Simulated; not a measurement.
**KBr: the potential curve near its minimum**

Aim: the potential curve near its minimum, for KBr, with the cost of each level.

Method: the levels named in each step.

**What was measured.**

Q: How long is the bond?
A: The equilibrium K–Br separation is given as 0.282 nm in a reference work [3]. This applies to the isolated molecule, not to the crystal.

Q: How much energy is needed to break it?
A: Reference works give 3.97 eV [3], 91.5 kcal/mol [4] and 378.7 kJ/mol [2]. The first two agree within rounding, and the third is lower by about 4 kJ/mol, or 0.04 eV. Spin–orbit coupling matters more than this spread: it lowers the ground level of the free bromine atom by about 0.15 eV, so a calculation that omits it gives a dissociation energy too high by about that amount.

Q: How large is the dipole moment?
A: Two compiled magnitudes are 10.63 D [5] and 10.41 D [6]. The second is an older value, and later measurements support the first.

Q: Does the molecule bind an extra electron?
A: Yes. The compiled electron affinity of the neutral molecule is 0.642 ± 0.01 eV [1], so the anion is stable against loss of the electron.

Q: What is known of the field gradient at the bromine nucleus?
A: The quadrupole coupling constant of ⁷⁹Br has a magnitude of 10.244 MHz in a 1955 compilation [7]. Comparing it with a computed field gradient also requires the nuclear quadrupole moment of ⁷⁹Br.

Sources

[1] a printed reference work, on electron affinities of molecules and radicals
[2] a printed reference work, on melting points, boiling points and bond dissociation energies
[3] a printed reference work, on ionic bonding in diatomic molecules
[4] a printed reference work, on polar covalence and bond energies of gaseous halides
[5] a printed reference work, on molecular shape, bond polarity and dipole moments
[6] a printed reference work, on bond lengths and dipole moments of small molecules
[7] a printed reference work, on nuclear quadrupole coupling in diatomic halides

The values used for the comparison:

Liu, Meijer, Perez-Rios, Phys. Chem. Chem. Phys. 22 (2020) 24191 reports, for the gas of BrK: dipole moment 10.6281 D.

The runs below are set against these values where they give the same quantity.

### 1 The starting structure

Bond lengths: K1–Br2 2.842 Å.

Structure file:

```xyz
2

K     0.0000    0.0000    0.0000
Br    0.0000    0.0000    2.8418
```

### 2 A rough first relaxation, PBE-D4/def2-SVP

This run stands in another session on the same molecule. It ended at:

```xyz
2

K     0.0000    0.0000    0.0000
Br    0.0000    0.0000    2.8418
```

### 3 Relaxation, PBE0-D4/def2-TZVPP

This run stands in another session on the same molecule. It ended at:

```xyz
2

K     0.0000    0.0000   -0.0031
Br    0.0000    0.0000    2.8449
```

### 4 Bond length 2.5063 Å, PBE0-D4/def2-QZVPP

input.yaml

```yaml
crystal:
  periodic: [false, false, false]
  atoms:
    - { symbol: K, position_ang: [0.0, 0.0, 0.0] }
    - { symbol: Br, position_ang: [0.0, 0.0, 2.5063] }
basis:
  gaussian: { orbitals: def2-QZVPP.json }
hamiltonian:
  xc: pbe0
  dispersion: d4
```

On the command line:

```
dft run input.yaml --threads 2 --pin off --max-ram 5120MiB --backend cpu --events-out ev --progress --plain --runs-dir out
```

The log of the run (excerpt; [...] marks lines left out):

```text
Warning: RAYON_NUM_THREADS=2 ignored (pool sized by the plan → 2); use --threads N
[...]
Functional definition: PBE0
[...]
996 factors; their error is unknown
[...]
mean field -86362.07717973 eV, -3173.7477980368 hartree, gradient 4.2e-5 eV, S^2 0.000000; 0 other end points of the search recorded, 0 dependent functions left out
reference -86362.07722169 eV, -3173.7477995786 hartree; 27, 27 occupied and 132, 132 virtual orbitals, 996 factors
Total energy: -86362.09648772 eV, -3173.7485075924 hartree
```

Run time: 4.5 s. Hardware: 2 threads of Intel Xeon at 2.50GHz (Skylake/Cascade Lake), shared host; peak memory 0.35 GiB.

### 5 Bond length 2.6202 Å, PBE0-D4/def2-QZVPP

Edit input.yaml of step 4 so:

```diff
@@ -4,3 +4,3 @@
     - { symbol: K, position_ang: [0.0, 0.0, 0.0] }
-    - { symbol: Br, position_ang: [0.0, 0.0, 2.5063] }
+    - { symbol: Br, position_ang: [0.0, 0.0, 2.6202] }
 basis:
```

On the command line:

```
dft run input.yaml --threads 2 --pin off --max-ram 5120MiB --backend cpu --events-out ev --progress --plain --runs-dir out
```

The log of the run (excerpt; [...] marks lines left out):

```text
Warning: RAYON_NUM_THREADS=2 ignored (pool sized by the plan → 2); use --threads N
[...]
[... 1 set-up line as earlier in the session ...]
[...]
996 factors; their error is unknown
[...]
mean field -86362.30302268 eV, -3173.7560976120 hartree, gradient 5.7e-5 eV, S^2 0.000000; 0 other end points of the search recorded, 0 dependent functions left out
reference -86362.30306651 eV, -3173.7560992229 hartree; 27, 27 occupied and 132, 132 virtual orbitals, 996 factors
Total energy: -86362.32226533 eV, -3173.7568047664 hartree
```

Run time: 4.2 s. Hardware: 2 threads of Intel Xeon at 2.50GHz (Skylake/Cascade Lake), shared host; peak memory 0.35 GiB.

### 6 Bond length 2.7199 Å, PBE0-D4/def2-QZVPP

Edit input.yaml of step 5 so:

```diff
@@ -4,3 +4,3 @@
     - { symbol: K, position_ang: [0.0, 0.0, 0.0] }
-    - { symbol: Br, position_ang: [0.0, 0.0, 2.6202] }
+    - { symbol: Br, position_ang: [0.0, 0.0, 2.7199] }
 basis:
```

On the command line:

```
dft run input.yaml --threads 2 --pin off --max-ram 5120MiB --backend cpu --events-out ev --progress --plain --runs-dir out
```

The log of the run (excerpt; [...] marks lines left out):

```text
Warning: RAYON_NUM_THREADS=2 ignored (pool sized by the plan → 2); use --threads N
[...]
[... 1 set-up line as earlier in the session ...]
[...]
996 factors; their error is unknown
[...]
mean field -86362.40164818 eV, -3173.7597220323 hartree, gradient 6.8e-5 eV, S^2 0.000000; 0 other end points of the search recorded, 0 dependent functions left out
reference -86362.40169380 eV, -3173.7597237089 hartree; 27, 27 occupied and 132, 132 virtual orbitals, 996 factors
Total energy: -86362.42082609 eV, -3173.7604268076 hartree
```

Run time: 4.5 s. Hardware: 2 threads of Intel Xeon at 2.50GHz (Skylake/Cascade Lake), shared host; peak memory 0.35 GiB.

### 7 Bond length 2.7911 Å, PBE0-D4/def2-QZVPP

Edit input.yaml of step 6 so:

```diff
@@ -4,3 +4,3 @@
     - { symbol: K, position_ang: [0.0, 0.0, 0.0] }
-    - { symbol: Br, position_ang: [0.0, 0.0, 2.7199] }
+    - { symbol: Br, position_ang: [0.0, 0.0, 2.7911] }
 basis:
```

On the command line:

```
dft run input.yaml --threads 2 --pin off --max-ram 5120MiB --backend cpu --events-out ev --progress --plain --runs-dir out
```

The log of the run (excerpt; [...] marks lines left out):

```text
Warning: RAYON_NUM_THREADS=2 ignored (pool sized by the plan → 2); use --threads N
[...]
[... 1 set-up line as earlier in the session ...]
[...]
996 factors; their error is unknown
[...]
mean field -86362.43061487 eV, -3173.7607865384 hartree, gradient 8.1e-5 eV, S^2 0.000000; 0 other end points of the search recorded, 0 dependent functions left out
reference -86362.43066182 eV, -3173.7607882640 hartree; 27, 27 occupied and 132, 132 virtual orbitals, 996 factors
Total energy: -86362.44974480 eV, -3173.7614895504 hartree
```

It took 4.4 s on 2 threads of Intel Xeon at 2.50GHz (Skylake/Cascade Lake), shared host; peak memory 0.35 GiB.

### 8 Bond length 2.848 Å, PBE0-D4/def2-QZVPP

Edit input.yaml of step 7 so:

```diff
@@ -4,3 +4,3 @@
     - { symbol: K, position_ang: [0.0, 0.0, 0.0] }
-    - { symbol: Br, position_ang: [0.0, 0.0, 2.7911] }
+    - { symbol: Br, position_ang: [0.0, 0.0, 2.848] }
 basis:
```

On the command line:

```
dft run input.yaml --threads 2 --pin off --max-ram 5120MiB --backend cpu --events-out ev --progress --plain --runs-dir out
```

The log of the run (excerpt; [...] marks lines left out):

```text
Warning: RAYON_NUM_THREADS=2 ignored (pool sized by the plan → 2); use --threads N
[...]
[... 1 set-up line as earlier in the session ...]
[...]
996 factors; their error is unknown
[...]
mean field -86362.43452091 eV, -3173.7609300829 hartree, gradient 6.9e-6 eV, S^2 0.000000; 0 other end points of the search recorded, 0 dependent functions left out
reference -86362.43456896 eV, -3173.7609318485 hartree; 27, 27 occupied and 132, 132 virtual orbitals, 996 factors
Total energy: -86362.45361408 eV, -3173.7616317437 hartree
```

It took 5.8 s on 2 threads of Intel Xeon at 2.50GHz (Skylake/Cascade Lake), shared host; peak memory 0.35 GiB.

### 9 Bond length 2.9192 Å, PBE0-D4/def2-QZVPP

Edit input.yaml of step 8 so:

```diff
@@ -4,3 +4,3 @@
     - { symbol: K, position_ang: [0.0, 0.0, 0.0] }
-    - { symbol: Br, position_ang: [0.0, 0.0, 2.848] }
+    - { symbol: Br, position_ang: [0.0, 0.0, 2.9192] }
 basis:
```

On the command line:

```
dft run input.yaml --threads 2 --pin off --max-ram 5120MiB --backend cpu --events-out ev --progress --plain --runs-dir out
```

The log of the run (excerpt; [...] marks lines left out):

```text
Warning: RAYON_NUM_THREADS=2 ignored (pool sized by the plan → 2); use --threads N
[...]
[... 1 set-up line as earlier in the session ...]
[...]
996 factors; their error is unknown
[...]
mean field -86362.42021608 eV, -3173.7604043902 hartree, gradient 5.6e-6 eV, S^2 0.000000; 0 other end points of the search recorded, 0 dependent functions left out
reference -86362.42026550 eV, -3173.7604062061 hartree; 27, 27 occupied and 132, 132 virtual orbitals, 996 factors
Total energy: -86362.43927023 eV, -3173.7611046171 hartree
```

It took 5.2 s on 2 threads of Intel Xeon at 2.50GHz (Skylake/Cascade Lake), shared host; peak memory 0.35 GiB.

### 10 Bond length 3.0047 Å, PBE0-D4/def2-QZVPP

Edit input.yaml of step 9 so:

```diff
@@ -4,3 +4,3 @@
     - { symbol: K, position_ang: [0.0, 0.0, 0.0] }
-    - { symbol: Br, position_ang: [0.0, 0.0, 2.9192] }
+    - { symbol: Br, position_ang: [0.0, 0.0, 3.0047] }
 basis:
```

On the command line:

```
dft run input.yaml --threads 2 --pin off --max-ram 5120MiB --backend cpu --events-out ev --progress --plain --runs-dir out
```

The log of the run (excerpt; [...] marks lines left out):

```text
Warning: RAYON_NUM_THREADS=2 ignored (pool sized by the plan → 2); use --threads N
[...]
[... 1 set-up line as earlier in the session ...]
[...]
996 factors; their error is unknown
[...]
mean field -86362.38104373 eV, -3173.7589648327 hartree, gradient 5.9e-6 eV, S^2 0.000000; 0 other end points of the search recorded, 0 dependent functions left out
reference -86362.38109477 eV, -3173.7589667083 hartree; 27, 27 occupied and 132, 132 virtual orbitals, 996 factors
Total energy: -86362.40007396 eV, -3173.7596641808 hartree
```

Run time: 5.2 s. Hardware: 2 threads of Intel Xeon at 2.50GHz (Skylake/Cascade Lake), shared host; peak memory 0.35 GiB.

### 11 Bond length 3.1044 Å, PBE0-D4/def2-QZVPP

Edit input.yaml of step 10 so:

```diff
@@ -4,3 +4,3 @@
     - { symbol: K, position_ang: [0.0, 0.0, 0.0] }
-    - { symbol: Br, position_ang: [0.0, 0.0, 3.0047] }
+    - { symbol: Br, position_ang: [0.0, 0.0, 3.1044] }
 basis:
```

On the command line:

```
dft run input.yaml --threads 2 --pin off --max-ram 5120MiB --backend cpu --events-out ev --progress --plain --runs-dir out
```

The log of the run (excerpt; [...] marks lines left out):

```text
Warning: RAYON_NUM_THREADS=2 ignored (pool sized by the plan → 2); use --threads N
[...]
[... 1 set-up line as earlier in the session ...]
[...]
996 factors; their error is unknown
[...]
mean field -86362.31315375 eV, -3173.7564699219 hartree, gradient 7.9e-6 eV, S^2 0.000000; 0 other end points of the search recorded, 0 dependent functions left out
reference -86362.31320660 eV, -3173.7564718642 hartree; 27, 27 occupied and 132, 132 virtual orbitals, 996 factors
Total energy: -86362.33222175 eV, -3173.7571706581 hartree
```

It took 4.9 s on 2 threads of Intel Xeon at 2.50GHz (Skylake/Cascade Lake), shared host; peak memory 0.35 GiB.

### 12 Bond length 3.2468 Å, PBE0-D4/def2-QZVPP

Edit input.yaml of step 11 so:

```diff
@@ -4,3 +4,3 @@
     - { symbol: K, position_ang: [0.0, 0.0, 0.0] }
-    - { symbol: Br, position_ang: [0.0, 0.0, 3.1044] }
+    - { symbol: Br, position_ang: [0.0, 0.0, 3.2468] }
 basis:
```

On the command line:

```
dft run input.yaml --threads 2 --pin off --max-ram 5120MiB --backend cpu --events-out ev --progress --plain --runs-dir out
```

The log of the run (excerpt; [...] marks lines left out):

```text
Warning: RAYON_NUM_THREADS=2 ignored (pool sized by the plan → 2); use --threads N
[...]
[... 1 set-up line as earlier in the session ...]
[...]
996 factors; their error is unknown
[...]
mean field -86362.18897011 eV, -3173.7519062575 hartree, gradient 1.1e-5 eV, S^2 0.000000; 0 other end points of the search recorded, 0 dependent functions left out
reference -86362.18902530 eV, -3173.7519082855 hartree; 27, 27 occupied and 132, 132 virtual orbitals, 996 factors
Total energy: -86362.20836351 eV, -3173.7526189517 hartree
```

Wall time 4.7 s (2 threads of Intel Xeon at 2.50GHz (Skylake/Cascade Lake), shared host); peak memory 0.35 GiB.

### 13 Bond length 2.5063 Å, PBE-D4/def2-QZVPP

input.yaml

```yaml
crystal:
  periodic: [false, false, false]
  atoms:
    - { symbol: K, position_ang: [0.0, 0.0, 0.0] }
    - { symbol: Br, position_ang: [0.0, 0.0, 2.5063] }
basis:
  gaussian: { orbitals: def2-QZVPP.json }
hamiltonian:
  xc: pbe
  dispersion: d4
```

On the command line:

```
dft run input.yaml --threads 2 --pin off --max-ram 5120MiB --backend cpu --events-out ev --progress --plain --runs-dir out
```

The log of the run (excerpt; [...] marks lines left out):

```text
Warning: RAYON_NUM_THREADS=2 ignored (pool sized by the plan → 2); use --threads N
[...]
Functional definition: PBE
[...]
888 factors; their error is unknown
[...]
mean field -86358.38713653 eV, -3173.6121914502 hartree, gradient 2.6e-5 eV, S^2 0.000000; 0 other end points of the search recorded, 0 dependent functions left out
reference -86358.38720008 eV, -3173.6121937855 hartree; 27, 27 occupied and 132, 132 virtual orbitals, 888 factors
Total energy: -86358.40995202 eV, -3173.6130299039 hartree
```

Wall time 3.3 s (2 threads of Intel Xeon at 2.50GHz (Skylake/Cascade Lake), shared host); peak memory 0.19 GiB.

### 14 Bond length 2.6202 Å, PBE-D4/def2-QZVPP

Edit input.yaml of step 13 so:

```diff
@@ -4,3 +4,3 @@
     - { symbol: K, position_ang: [0.0, 0.0, 0.0] }
-    - { symbol: Br, position_ang: [0.0, 0.0, 2.5063] }
+    - { symbol: Br, position_ang: [0.0, 0.0, 2.6202] }
 basis:
```

On the command line:

```
dft run input.yaml --threads 2 --pin off --max-ram 5120MiB --backend cpu --events-out ev --progress --plain --runs-dir out
```

The log of the run (excerpt; [...] marks lines left out):

```text
Warning: RAYON_NUM_THREADS=2 ignored (pool sized by the plan → 2); use --threads N
[...]
[... 1 set-up line as earlier in the session ...]
[...]
888 factors; their error is unknown
[...]
mean field -86358.61022896 eV, -3173.6203899460 hartree, gradient 4.2e-5 eV, S^2 0.000000; 0 other end points of the search recorded, 0 dependent functions left out
reference -86358.61029514 eV, -3173.6203923780 hartree; 27, 27 occupied and 132, 132 virtual orbitals, 888 factors
Total energy: -86358.63293993 eV, -3173.6212245586 hartree
```

Wall time 3.4 s (2 threads of Intel Xeon at 2.50GHz (Skylake/Cascade Lake), shared host); peak memory 0.19 GiB.

[end of part 1 of 3]
